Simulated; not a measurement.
# AlN (wurtzite): relaxing cell and atoms and elastic constants, part 2 of 2

The task, for AlN (wurtzite): 2 runs in a chain (relaxing cell and atoms and elastic constants).

DFT PBEsol, scalar-relativistic, plane waves, PAW.

### 3 Elastic constants

It takes the final geometry of step 2.

File input.yaml:

```yaml
crystal:
  lattice:
    - [3.1138236854, 0.0, 0.0]
    - [-1.5569118427, 2.6966504145, 0.0]
    - [0.0, 0.0, 4.9835414823]
  atoms:
    - { symbol: Al, position: [0.3333333333, 0.6666666667, 2.5682e-06] }
    - { symbol: Al, position: [0.6666666667, 0.3333333333, 0.5000025682] }
    - { symbol: "N", position: [0.3333333333, 0.6666666667, 0.3819974318] }
    - { symbol: "N", position: [0.6666666667, 0.3333333333, 0.8819974318] }
scf:
  occupations: { method: fixed }
output:
  forces: true
  stress: true
  eigenvalues: true
hamiltonian:
  xc: pbesol
basis:
  ecutwfc: 520
kpoints:
  mp_grid: { grid: [9, 9, 6] }
elastic:
  mode: relaxed_ion
```

Run with:

```bash
dft run input.yaml --threads 2 --pin off --max-ram 6144MiB --backend cpu --events-out ev --progress --plain --runs-dir out
```

What it wrote:

```text
Warning: RAYON_NUM_THREADS=2 ignored (pool sized by the plan → 2); use --threads N
Engine: dft, x86_64-unknown-linux-gnu
Pseudopotentials: kind: paw
Pseudopotential: Al, paw, valence charge 3, recommended cutoff 420 eV (normal), Al.paw
Pseudopotential: N, paw, valence charge 5, recommended cutoff 420 eV (normal), N.paw
Functional definition: PBEsol
  exchange = pbesol_x
  correlation = pbesol_c
Crystal: 4 atoms, lattice volume = 41.846 Å³
Basis set: ecut = 520 eV, 1105 PW (Γ), exchange–correlation on 48×48×80 points (8 copies of the dense FFT grid, shifted against one another)
Bands: 12, of which v1, the nominal top of the filled ones, is band 8 counted from 1 (7 counted from 0)
Symmetry: 12 space group operations
Space group: P63mc (ITA 186), of the structure as read, at distance tolerance 3.5e-5 Å
k-points: 48 of 486 (time reversal used)
Non-local potential: Al, projectors of the file, l = 0: 2, l = 1: 2, l = 2: 1
Non-local potential: N, projectors of the file, l = 0: 2, l = 1: 2, l = 2: 1
PAW form: soft (Blöchl's): semilocal exchange-correlation on the pseudo side does not see the compensation charge
PAW frozen core: Al, regenerated for the run's functional, and the local potential with it (the file was generated under x = pbe(κ = 0.804, μ = 0.2195149727645171), c = pbe(β = 0.06672455060314922))
PAW frozen core: N, regenerated for the run's functional, and the local potential with it (the file was generated under x = pbe(κ = 0.804, μ = 0.2195149727645171), c = pbe(β = 0.06672455060314922))
PAW one-centre angular grid: Al, 110 points (default); XC on 64 Gauss nodes
PAW one-centre angular grid: N, 110 points (default); XC on 64 Gauss nodes
Initial density: superposition of atomic densities (neutral atoms: chi_scale 0, normalization atom), corrected by the library's trained network
Initial wavefunctions: pseudopotential atomic-orbital guess
Functional: x = pbesol(κ = 0.804, μ = 0.12345679012345678), c = pbesol(β = 0.046)
SCF iter   1: F=—  HF=-1811.940279 eV  |F-HF|=—  |Δ(HF+E_count)|=         —  Δρ=1.03e-2  dr2=4.72e-2  ethr=1.77e-3  ⟨swp⟩=5.0  Hψ=3205  notcnv=0  defer=89
preconditioner: auto → none  [insulator: Δε(μ)=4.016 eV  Ē_g=12.944 eV  n_scr=2 (ndim 8)  ℏωp=23.0 eV  f_vac=0.000  ε∞_Penn≈4.1]
SCF iter   2: F=—  HF=-1811.928641 eV  |F-HF|=—  |Δ(HF+E_count)|=   1.16e-2  Δρ=4.38e-3  dr2=6.00e-3  ethr=2.95e-4  ⟨swp⟩=2.5  Hψ=1371  notcnv=0  defer=96
SCF iter   3: F=—  HF=-1811.926753 eV  |F-HF|=—  |Δ(HF+E_count)|=   1.89e-3  Δρ=6.99e-4  dr2=9.66e-5  ethr=3.75e-5  ⟨swp⟩=2.1  Hψ=962  notcnv=0  defer=96
SCF iter   4: F=—  HF=-1811.926823 eV  |F-HF|=—  |Δ(HF+E_count)|=   7.03e-5  Δρ=6.03e-5  dr2=5.28e-7  ethr=6.04e-7  ⟨swp⟩=2.1  Hψ=949  notcnv=0  defer=52
SCF iter   5: F=—  HF=-1811.926823 eV  |F-HF|=—  |Δ(HF+E_count)|=   7.65e-8  Δρ=8.26e-6  dr2=1.13e-8  ethr=3.30e-9  ⟨swp⟩=2.0  Hψ=952  notcnv=0  defer=5
SCF iter   6: F=—  HF=-1811.926823 eV  |F-HF|=—  |Δ(HF+E_count)|=   8.34e-9  Δρ=7.75e-7  dr2=1.00e-10  ethr=7.09e-11  ⟨swp⟩=2.7  Hψ=1000  notcnv=0  defer=5
SCF iter   7: F=—  HF=-1811.926823 eV  |F-HF|=—  |Δ(HF+E_count)|=  9.39e-11  Δρ=1.46e-7  dr2=5.25e-12  ethr=6.26e-13 (applied; sched 1.00e-12)  ⟨swp⟩=2.1  Hψ=874  notcnv=0  defer=5
SCF iter   8: F=-1811.926823 eV  HF=-1811.926823 eV  |F-HF|=0.00e0  |Δ(HF+E_count)|=    0.00e0  Δρ=1.13e-8  dr2=2.34e-14  ethr=1.00e-12  ⟨swp⟩=4.7  Hψ=3489  notcnv=0
SCF 1 converged in 8 iterations: F = -1811.926823 eV  dr2 = 2.34e-14
relax step   1: F+E_penalty+E_count = -1811.92682301 eV  Δ(F+E_penalty+E_count) = +0.000e0 eV  max|allowed force component| = 3.909e-4 eV/Å  Δτ_max = 0.0000 Å  (8 SCF iters, accepted)
[... from here on, the SCF cycles and remarks between the steps are left out ...]
relax step   2: F+E_penalty+E_count = -1811.92682302 eV  Δ(F+E_penalty+E_count) = -5.566e-9 eV  max|allowed force component| = 2.893e-4 eV/Å  Δτ_max = 0.0000 Å  (6 SCF iters, accepted)
relax step   3: F+E_penalty+E_count = -1811.92682303 eV  Δ(F+E_penalty+E_count) = -6.732e-9 eV  max|allowed force component| = 1.192e-7 eV/Å  Δτ_max = 0.0000 Å  (7 SCF iters, accepted)
relax step   1: F+E_penalty+E_count = -1811.92587750 eV  Δ(F+E_penalty+E_count) = +0.000e0 eV  max|allowed force component| = 4.264e-2 eV/Å  Δτ_max = 0.0000 Å  (8 SCF iters, accepted)
relax step   2: F+E_penalty+E_count = -1811.92600414 eV  Δ(F+E_penalty+E_count) = -1.266e-4 eV  max|allowed force component| = 1.980e-2 eV/Å  Δτ_max = 0.0029 Å  (9 SCF iters, accepted)
relax step   3: F+E_penalty+E_count = -1811.92603115 eV  Δ(F+E_penalty+E_count) = -2.701e-5 eV  max|allowed force component| = 3.678e-4 eV/Å  Δτ_max = 0.0007 Å  (7 SCF iters, accepted)
relax step   4: F+E_penalty+E_count = -1811.92603118 eV  Δ(F+E_penalty+E_count) = -3.628e-8 eV  max|allowed force component| = 6.099e-5 eV/Å  Δτ_max = 0.0000 Å  (6 SCF iters, accepted)
relax step   5: F+E_penalty+E_count = -1811.92603119 eV  Δ(F+E_penalty+E_count) = -1.688e-9 eV  max|allowed force component| = 1.289e-6 eV/Å  Δτ_max = 0.0000 Å  (6 SCF iters, accepted)
relax step   1: F+E_penalty+E_count = -1811.92658870 eV  Δ(F+E_penalty+E_count) = +0.000e0 eV  max|allowed force component| = 2.112e-2 eV/Å  Δτ_max = 0.0000 Å  (8 SCF iters, accepted)
relax step   2: F+E_penalty+E_count = -1811.92662662 eV  Δ(F+E_penalty+E_count) = -3.792e-5 eV  max|allowed force component| = 1.484e-4 eV/Å  Δτ_max = 0.0011 Å  (8 SCF iters, accepted)
relax step   3: F+E_penalty+E_count = -1811.92662662 eV  Δ(F+E_penalty+E_count) = -1.545e-9 eV  max|allowed force component| = 1.674e-6 eV/Å  Δτ_max = 0.0000 Å  (6 SCF iters, accepted)
relax step   1: F+E_penalty+E_count = -1811.92658749 eV  Δ(F+E_penalty+E_count) = +0.000e0 eV  max|allowed force component| = 2.074e-2 eV/Å  Δτ_max = 0.0000 Å  (8 SCF iters, accepted)
relax step   2: F+E_penalty+E_count = -1811.92662444 eV  Δ(F+E_penalty+E_count) = -3.695e-5 eV  max|allowed force component| = 4.544e-4 eV/Å  Δτ_max = 0.0011 Å  (7 SCF iters, accepted)
relax step   3: F+E_penalty+E_count = -1811.92662446 eV  Δ(F+E_penalty+E_count) = -2.131e-8 eV  max|allowed force component| = 1.142e-5 eV/Å  Δτ_max = 0.0000 Å  (6 SCF iters, accepted)
relax step   1: F+E_penalty+E_count = -1811.92588767 eV  Δ(F+E_penalty+E_count) = +0.000e0 eV  max|allowed force component| = 4.111e-2 eV/Å  Δτ_max = 0.0000 Å  (8 SCF iters, accepted)
relax step   2: F+E_penalty+E_count = -1811.92603342 eV  Δ(F+E_penalty+E_count) = -1.457e-4 eV  max|allowed force component| = 1.709e-3 eV/Å  Δτ_max = 0.0022 Å  (7 SCF iters, accepted)
relax step   3: F+E_penalty+E_count = -1811.92603361 eV  Δ(F+E_penalty+E_count) = -1.958e-7 eV  max|allowed force component| = 4.961e-5 eV/Å  Δτ_max = 0.0001 Å  (7 SCF iters, accepted)
relax step   1: F+E_penalty+E_count = -1811.92587497 eV  Δ(F+E_penalty+E_count) = +0.000e0 eV  max|allowed force component| = 5.074e-2 eV/Å  Δτ_max = 0.0000 Å  (8 SCF iters, accepted)
relax step   2: F+E_penalty+E_count = -1811.92607699 eV  Δ(F+E_penalty+E_count) = -2.020e-4 eV  max|allowed force component| = 1.046e-3 eV/Å  Δτ_max = 0.0020 Å  (7 SCF iters, accepted)
relax step   3: F+E_penalty+E_count = -1811.92607707 eV  Δ(F+E_penalty+E_count) = -8.725e-8 eV  max|allowed force component| = 1.181e-5 eV/Å  Δτ_max = 0.0000 Å  (6 SCF iters, accepted)
relax step   1: F+E_penalty+E_count = -1811.92658490 eV  Δ(F+E_penalty+E_count) = +0.000e0 eV  max|allowed force component| = 2.489e-2 eV/Å  Δτ_max = 0.0000 Å  (8 SCF iters, accepted)
relax step   2: F+E_penalty+E_count = -1811.92663414 eV  Δ(F+E_penalty+E_count) = -4.924e-5 eV  max|allowed force component| = 3.313e-5 eV/Å  Δτ_max = 0.0010 Å  (7 SCF iters, accepted)
relax step   1: F+E_penalty+E_count = -1811.92659483 eV  Δ(F+E_penalty+E_count) = +0.000e0 eV  max|allowed force component| = 2.395e-2 eV/Å  Δτ_max = 0.0000 Å  (8 SCF iters, accepted)
relax step   2: F+E_penalty+E_count = -1811.92664152 eV  Δ(F+E_penalty+E_count) = -4.668e-5 eV  max|allowed force component| = 4.929e-4 eV/Å  Δτ_max = 0.0010 Å  (7 SCF iters, accepted)
relax step   3: F+E_penalty+E_count = -1811.92664153 eV  Δ(F+E_penalty+E_count) = -1.965e-8 eV  max|allowed force component| = 2.574e-6 eV/Å  Δτ_max = 0.0000 Å  (6 SCF iters, accepted)
relax step   1: F+E_penalty+E_count = -1811.92590950 eV  Δ(F+E_penalty+E_count) = +0.000e0 eV  max|allowed force component| = 4.697e-2 eV/Å  Δτ_max = 0.0000 Å  (8 SCF iters, accepted)
relax step   2: F+E_penalty+E_count = -1811.92609135 eV  Δ(F+E_penalty+E_count) = -1.819e-4 eV  max|allowed force component| = 7.321e-4 eV/Å  Δτ_max = 0.0019 Å  (8 SCF iters, accepted)
relax step   3: F+E_penalty+E_count = -1811.92609139 eV  Δ(F+E_penalty+E_count) = -4.356e-8 eV  max|allowed force component| = 8.045e-6 eV/Å  Δτ_max = 0.0000 Å  (6 SCF iters, accepted)
relax step   1: F+E_penalty+E_count = -1811.92656076 eV  Δ(F+E_penalty+E_count) = +0.000e0 eV  max|allowed force component| = 2.144e-2 eV/Å  Δτ_max = 0.0000 Å  (9 SCF iters, accepted)
relax step   2: F+E_penalty+E_count = -1811.92659022 eV  Δ(F+E_penalty+E_count) = -2.946e-5 eV  max|allowed force component| = 3.318e-3 eV/Å  Δτ_max = 0.0008 Å  (7 SCF iters, accepted)
relax step   3: F+E_penalty+E_count = -1811.92659087 eV  Δ(F+E_penalty+E_count) = -6.529e-7 eV  max|allowed force component| = 5.512e-5 eV/Å  Δτ_max = 0.0001 Å  (6 SCF iters, accepted)
relax step   4: F+E_penalty+E_count = -1811.92659087 eV  Δ(F+E_penalty+E_count) = -1.648e-10 eV  max|allowed force component| = 1.972e-5 eV/Å  Δτ_max = 0.0000 Å  (8 SCF iters, accepted)
relax step   1: F+E_penalty+E_count = -1811.92675759 eV  Δ(F+E_penalty+E_count) = +0.000e0 eV  max|allowed force component| = 1.065e-2 eV/Å  Δτ_max = 0.0000 Å  (9 SCF iters, accepted)
relax step   2: F+E_penalty+E_count = -1811.92676512 eV  Δ(F+E_penalty+E_count) = -7.527e-6 eV  max|allowed force component| = 3.403e-5 eV/Å  Δτ_max = 0.0004 Å  (8 SCF iters, accepted)
relax step   1: F+E_penalty+E_count = -1811.92675759 eV  Δ(F+E_penalty+E_count) = +0.000e0 eV  max|allowed force component| = 1.065e-2 eV/Å  Δτ_max = 0.0000 Å  (9 SCF iters, accepted)
relax step   2: F+E_penalty+E_count = -1811.92676512 eV  Δ(F+E_penalty+E_count) = -7.527e-6 eV  max|allowed force component| = 5.333e-5 eV/Å  Δτ_max = 0.0004 Å  (8 SCF iters, accepted)
relax step   3: F+E_penalty+E_count = -1811.92676512 eV  Δ(F+E_penalty+E_count) = -1.532e-10 eV  max|allowed force component| = 3.846e-5 eV/Å  Δτ_max = 0.0000 Å  (7 SCF iters, accepted)
relax step   1: F+E_penalty+E_count = -1811.92656076 eV  Δ(F+E_penalty+E_count) = +0.000e0 eV  max|allowed force component| = 2.144e-2 eV/Å  Δτ_max = 0.0000 Å  (9 SCF iters, accepted)
relax step   2: F+E_penalty+E_count = -1811.92659087 eV  Δ(F+E_penalty+E_count) = -3.011e-5 eV  max|allowed force component| = 1.766e-4 eV/Å  Δτ_max = 0.0007 Å  (8 SCF iters, accepted)
relax step   3: F+E_penalty+E_count = -1811.92659087 eV  Δ(F+E_penalty+E_count) = -2.233e-9 eV  max|allowed force component| = 6.992e-5 eV/Å  Δτ_max = 0.0000 Å  (7 SCF iters, accepted)
relax step   4: F+E_penalty+E_count = -1811.92659087 eV  Δ(F+E_penalty+E_count) = -5.211e-10 eV  max|allowed force component| = 1.038e-6 eV/Å  Δτ_max = 0.0000 Å  (7 SCF iters, accepted)
iter 1 solved again at ethr=4.72e-12 eV; its pass at ethr=3.10e-3 eV (dr2=7.56e-10 eV) is discarded
SCF iter   1: F=—  HF=-1811.926518 eV  |F-HF|=—  |Δ(HF+E_count)|=         —  Δρ=2.38e-6  dr2=9.17e-10  ethr=4.72e-12  ⟨swp⟩=2.1  Hψ=10028  notcnv=0  defer=1
SCF iter   2: F=—  HF=-1811.926591 eV  |F-HF|=—  |Δ(HF+E_count)|=   7.25e-5  Δρ=1.60e-6  dr2=7.24e-10  ethr=4.72e-12  ⟨swp⟩=3.5  Hψ=3818  notcnv=0  defer=1
SCF iter   3: F=—  HF=-1811.926591 eV  |F-HF|=—  |Δ(HF+E_count)|=  1.19e-10  Δρ=8.70e-7  dr2=1.44e-10  ethr=4.52e-12  ⟨swp⟩=2.0  Hψ=2562  notcnv=0  defer=1
SCF iter   4: F=—  HF=-1811.926591 eV  |F-HF|=—  |Δ(HF+E_count)|=  3.18e-12  Δρ=6.13e-7  dr2=6.40e-11  ethr=9.03e-13 (applied; sched 1.00e-12)  ⟨swp⟩=1.0  Hψ=1680  notcnv=0  defer=1
SCF iter   5: F=—  HF=-1811.926591 eV  |F-HF|=—  |Δ(HF+E_count)|=  6.37e-12  Δρ=4.26e-7  dr2=2.94e-11  ethr=4.00e-13 (applied; sched 1.00e-12)  ⟨swp⟩=1.0  Hψ=1680  notcnv=0  defer=1
SCF iter   6: F=—  HF=-1811.926591 eV  |F-HF|=—  |Δ(HF+E_count)|=  2.73e-12  Δρ=3.55e-7  dr2=2.02e-11  ethr=1.84e-13 (applied; sched 1.00e-12)  ⟨swp⟩=1.0  Hψ=1680  notcnv=0  defer=1
SCF iter   7: F=—  HF=-1811.926591 eV  |F-HF|=—  |Δ(HF+E_count)|=  3.18e-12  Δρ=2.13e-7  dr2=7.38e-12  ethr=1.26e-13 (applied; sched 1.00e-12)  ⟨swp⟩=1.0  Hψ=1680  notcnv=0  defer=1
SCF iter   8: F=—  HF=-1811.926591 eV  |F-HF|=—  |Δ(HF+E_count)|=  2.27e-12  Δρ=9.92e-8  dr2=1.59e-12  ethr=4.61e-14 (applied; sched 1.00e-12)  ⟨swp⟩=1.0  Hψ=1680  notcnv=0  defer=1
SCF iter   9: F=—  HF=-1811.926591 eV  |F-HF|=—  |Δ(HF+E_count)|=  4.55e-13  Δρ=3.78e-8  dr2=2.22e-13  ethr=9.93e-15 (applied; sched 1.00e-12)  ⟨swp⟩=1.9  Hψ=2442  notcnv=0  defer=1
SCF iter  10: F=-1811.926591 eV  HF=-1811.926591 eV  |F-HF|=0.00e0  |Δ(HF+E_count)|=    0.00e0  Δρ=7.68e-10  dr2=2.42e-16  ethr=1.00e-12  ⟨swp⟩=4.0  Hψ=5199  notcnv=0
SCF 54 converged in 10 iterations: F = -1811.926591 eV  dr2 = 2.42e-16
SCF converged after 10 iterations
Free energy (F): -1811.926823 eV
Harris-Foulkes:  -1811.926823 eV  (|F-HF|=4.55e-13)
Internal energy: -1811.926823 eV  (E = F + TS)
E sigma→0 (E₀):  -1811.926823 eV
Fermi energy:    7.040169 eV
--- Per-component energies (eV) ---
  E_band       = 28.523987
  E_kinetic    = 317.286805
  E_local      = -446.186387  (includes V_loc(G=0)·N_el)
  E_nonlocal   = 111.484316
  E_hartree    = 153.724025
  E_xc         = -201.322921
  E_vxc        = -214.853722  (∫ρ·V_xc dr)
  E_paw        = -1155.542108  (= ΣΔE_a)
  E_vpaw       = -46.655093  (= ΣTr[D̂ρ^β])
  E_aug_tail   = 0.000017  (compensation charges beyond the density's cutoff)
  E_ewald      = -591.465047
  E_core_change = 0.094476  (= ΣΔE_core)
  E_smearing   = -0.000000  (= −TS)
  E_closure    = -0.000000  (closes the sum)
  Σ components = -1811.926823   (vs F -1811.926823, Δ=0.00e0)
--- Forces (eV/Å), atoms counted from 1 ---
  atom   1  Al     0.00000000    -0.00000000    -0.00000139
  atom   2  Al     0.00000000     0.00000000    -0.00000139
  atom   3  N     -0.00000000     0.00000000    -0.00000108
  atom   4  N     -0.00000000    -0.00000000    -0.00000108
  max |Σ_I F_I| component: 4.94e-6 eV/Å
--- Stress (GPa, compression-positive) ---
       -0.004063      -0.000000      -0.000000
        0.000000      -0.004063       0.000000
       -0.000000       0.000000       0.007102
  P = ⅓ Tr σ = -0.0003 GPa (-0.003 kbar)
--- Band table (eV; the first three rows and the last of 48) ---
  k-point 0: bands = ["-8.1116", "-5.9360", "0.9962", "6.1623", "6.1623", "6.8162", "6.8162", "7.0402", "11.1361", "13.5805", "17.5263", "18.0537"]
  k-point 1: bands = ["-8.0043", "-6.1477", "1.3716", "6.2037", "6.2037", "6.4288", "6.7700", "6.7700", "11.6357", "13.6479", "17.3507", "18.0220"]
  k-point 2: bands = ["-7.6933", "-6.6495", "2.3537", "5.1280", "6.3186", "6.3186", "6.6455", "6.6455", "12.5907", "13.7114", "17.0702", "18.0554"]
  k-point 47: bands = ["-5.5348", "-5.5348", "2.1656", "2.1656", "3.1280", "3.1280", "6.2395", "6.2395", "14.3197", "14.3197", "14.7372", "14.7372"]
--- Elastic constants: 3 strain directions × 4 members + reference (group order 12) ---
  dense FFT box of the reference and of every strained cell: 24×24×40
  strains applied: 11, 33, 23; error gains: componentwise 1.00 (the most a stress slope's error grows in a printed constant), spectral 1.41 (1 for all six strains in a standard setting)
  reference relaxed by the batch: 3 steps; max|allowed force component| 3.91e-4 eV/Å at the deck's positions, 1.19e-7 at the last accepted step, 1.59e-7 by the solve of record
  largest displacement 1.6e-5 Å; the constants are those of the deck's cell at these positions:
  atoms:
    - { symbol: Al, position: [0.33333333333333337, 0.6666666666666667, 5.725296508011732e-6] }
    - { symbol: Al, position: [0.6666666666666666, 0.33333333333333337, 0.500005725296508] }
    - { symbol: N, position: [0.33333333333333337, 0.6666666666666667, 0.38199427470349195] }
    - { symbol: N, position: [0.6666666666666666, 0.33333333333333337, 0.8819942747034917] }
  C = ∂σ_k/∂η_j (tension-positive GPa; Voigt order 11 22 33 23 13 12):
       378.669    136.476    106.776      0.000     -0.000     -0.000
       136.476    378.669    106.776      0.000     -0.000     -0.000
       106.787    106.787    353.552      0.000     -0.000     -0.000
        -0.000      0.000      0.000    111.137     -0.000      0.000
         0.000     -0.000     -0.000     -0.000    111.137     -0.000
        -0.000      0.000     -0.000     -0.000     -0.000    121.096
  reference stress σ⁰ (GPa):      0.004      0.004     -0.007     -0.000      0.000      0.000
  C* (energy form; C + prestress term) asymmetry max|C*_kj − C*_jk| = 6.055e-6 GPa — a small one proves nothing (zero by symmetry where the batch's group is 432, −43m or m−3m); a large one is finite-difference/SCF noise where every solve meets its electron count
  moduli (Voigt/Reuss/Hill, GPa): K = 201.22/200.38/200.80   G = 119.40/118.80/119.10   E = 298.31   ν = 0.252
  mechanically stable: yes (min eigenvalue of sym C = 111.14 GPa)
  strain η (Voigt 11):  stress-route row diagonal C_11 = 378.67 GPa, energy-path curvature d²(F+E_count+ΔE)/dδ²/Ω₀ = 378.61 GPa
    cells at ±δ against ±2δ: C21 136.47 and 136.47 GPa, apart by 0.00 % of the column's largest entry
         δ    σ_11 (GPa)             F (eV)   n_scf  n_hpsi   n_pw
    -4.000e-3      -1.5247       -1811.9260312      10   23930   1148   relax 5 steps, max|allowed force component| 1.29e-6 eV/Å
    -2.000e-3      -0.7568       -1811.9266266      10   24001   1152   relax 3 steps, max|allowed force component| 1.67e-6 eV/Å
     2.000e-3       0.7579       -1811.9266245      10   23925   1152   relax 3 steps, max|allowed force component| 1.14e-5 eV/Å
     4.000e-3       1.5046       -1811.9260336      10   23932   1152   relax 3 steps, max|allowed force component| 4.96e-5 eV/Å
  strain η (Voigt 33):  stress-route row diagonal C_33 = 353.55 GPa, energy-path curvature d²(F+E_count+ΔE)/dδ²/Ω₀ = 353.56 GPa
    cells at ±δ against ±2δ: C33 353.54 and 353.50 GPa, apart by 0.01 % of the column's largest entry
         δ    σ_33 (GPa)             F (eV)   n_scf  n_hpsi   n_pw
    -4.000e-3      -1.4197       -1811.9260771      10   11422   1134   relax 3 steps, max|allowed force component| 1.18e-5 eV/Å
    -2.000e-3      -0.7139       -1811.9266341      10   11454   1140   relax 2 steps, max|allowed force component| 3.31e-5 eV/Å
     2.000e-3       0.7003       -1811.9266415      10   11494   1152   relax 3 steps, max|allowed force component| 2.57e-6 eV/Å
     4.000e-3       1.4083       -1811.9260914      10   11445   1152   relax 3 steps, max|allowed force component| 8.05e-6 eV/Å
  strain η (Voigt 23):  stress-route row diagonal C_44 = 111.14 GPa, energy-path curvature d²(F+E_count+ΔE)/dδ²/Ω₀ = 111.13 GPa
    cells at ±δ against ±2δ: C44 111.14 and 111.13 GPa, apart by 0.00 % of the column's largest entry
         δ    σ_23 (GPa)             F (eV)   n_scf  n_hpsi   n_pw
    -4.000e-3      -0.4445       -1811.9265909      10   33548   1150   relax 4 steps, max|allowed force component| 1.97e-5 eV/Å
    -2.000e-3      -0.2223       -1811.9267651      10   33826   1152   relax 2 steps, max|allowed force component| 3.40e-5 eV/Å
     2.000e-3       0.2223       -1811.9267651      10   33575   1152   relax 3 steps, max|allowed force component| 3.85e-5 eV/Å
     4.000e-3       0.4445       -1811.9265909      10   33583   1150   relax 4 steps, max|allowed force component| 1.04e-6 eV/Å
```

It took 1.8 min on 2 threads of Intel Xeon Platinum 8488C (Sapphire Rapids), shared host; peak memory 0.48 GiB.

What follows for a polycrystal (Hill averages; density 3.253 g/cm³):

| quantity | value |
| --- | --- |
| bulk modulus B | 200.8 GPa |
| shear modulus G | 119.1 GPa |
| B/G | 1.69 |
| universal anisotropy index | 0.03 |
| sound speeds v_l, v_t | 10514, 6051 m/s |
| Debye temperature Θ | 915 K |

Young's modulus by Cartesian direction:

```tsv
direction	E (GPa)
(1, 0, 0)	315
(0, 1, 0)	315
(0, 0, 1)	309
(1, 1, 0)	315
(1, 0, 1)	284
(0, 1, 1)	284
(1, 1, 1)	288
```

### 4 Results

What follows sums up all 2 parts.

| step | volume (Å³/atom) | pressure (GPa) | energy (eV) | gap on the mesh (eV) | time |
| --- | --- | --- | --- | --- | --- |
| 2 | 10.46 | 0.0 | -1811.927 | 4.10 | 11 s |

```
                    quantity                                                                       value
        relaxed cell, step 2  a = 3.114 Å, b = 3.114 Å, c = 4.984 Å, α = 90.00°, β = 90.00°, γ = 120.00°
 C11, C12, C44 (relaxed-ion)                                                           379, 136, 111 GPa
 C33, C13, C66 (relaxed-ion)                                                           354, 107, 121 GPa
B, G, E (Hill) (relaxed-ion)                                                           201, 119, 298 GPa
 Poisson ratio (relaxed-ion)                                                                        0.25
           Debye temperature                                                                       915 K
```

**Reading.** The tensor is positive definite (least eigenvalue 111 GPa), so the crystal resists every homogeneous strain. B/G = 1.69 lies under 1.75, which by Pugh's rule of thumb suggests brittle behaviour; the elastic response is close to isotropic. A measured lattice constant a of AlN is 3.11197 Å (a printed reference work, monograph); the calculated 3.114 Å misses it by +0.1 %. A measured lattice constant c of AlN is 4.9808 Å (quoted in “Self-assembly of well-separated AlN nanowires directly on sputtered metallic TiN films”, 2019, arxiv:1910.07391); the calculated 4.984 Å misses it by +0.1 %. That is the cell relaxed with PBEsol, without thermal expansion or zero-point motion.

These are semilocal Kohn-Sham gaps, which aren't the measured quantity. Such gaps usually fall short of the measured ones.
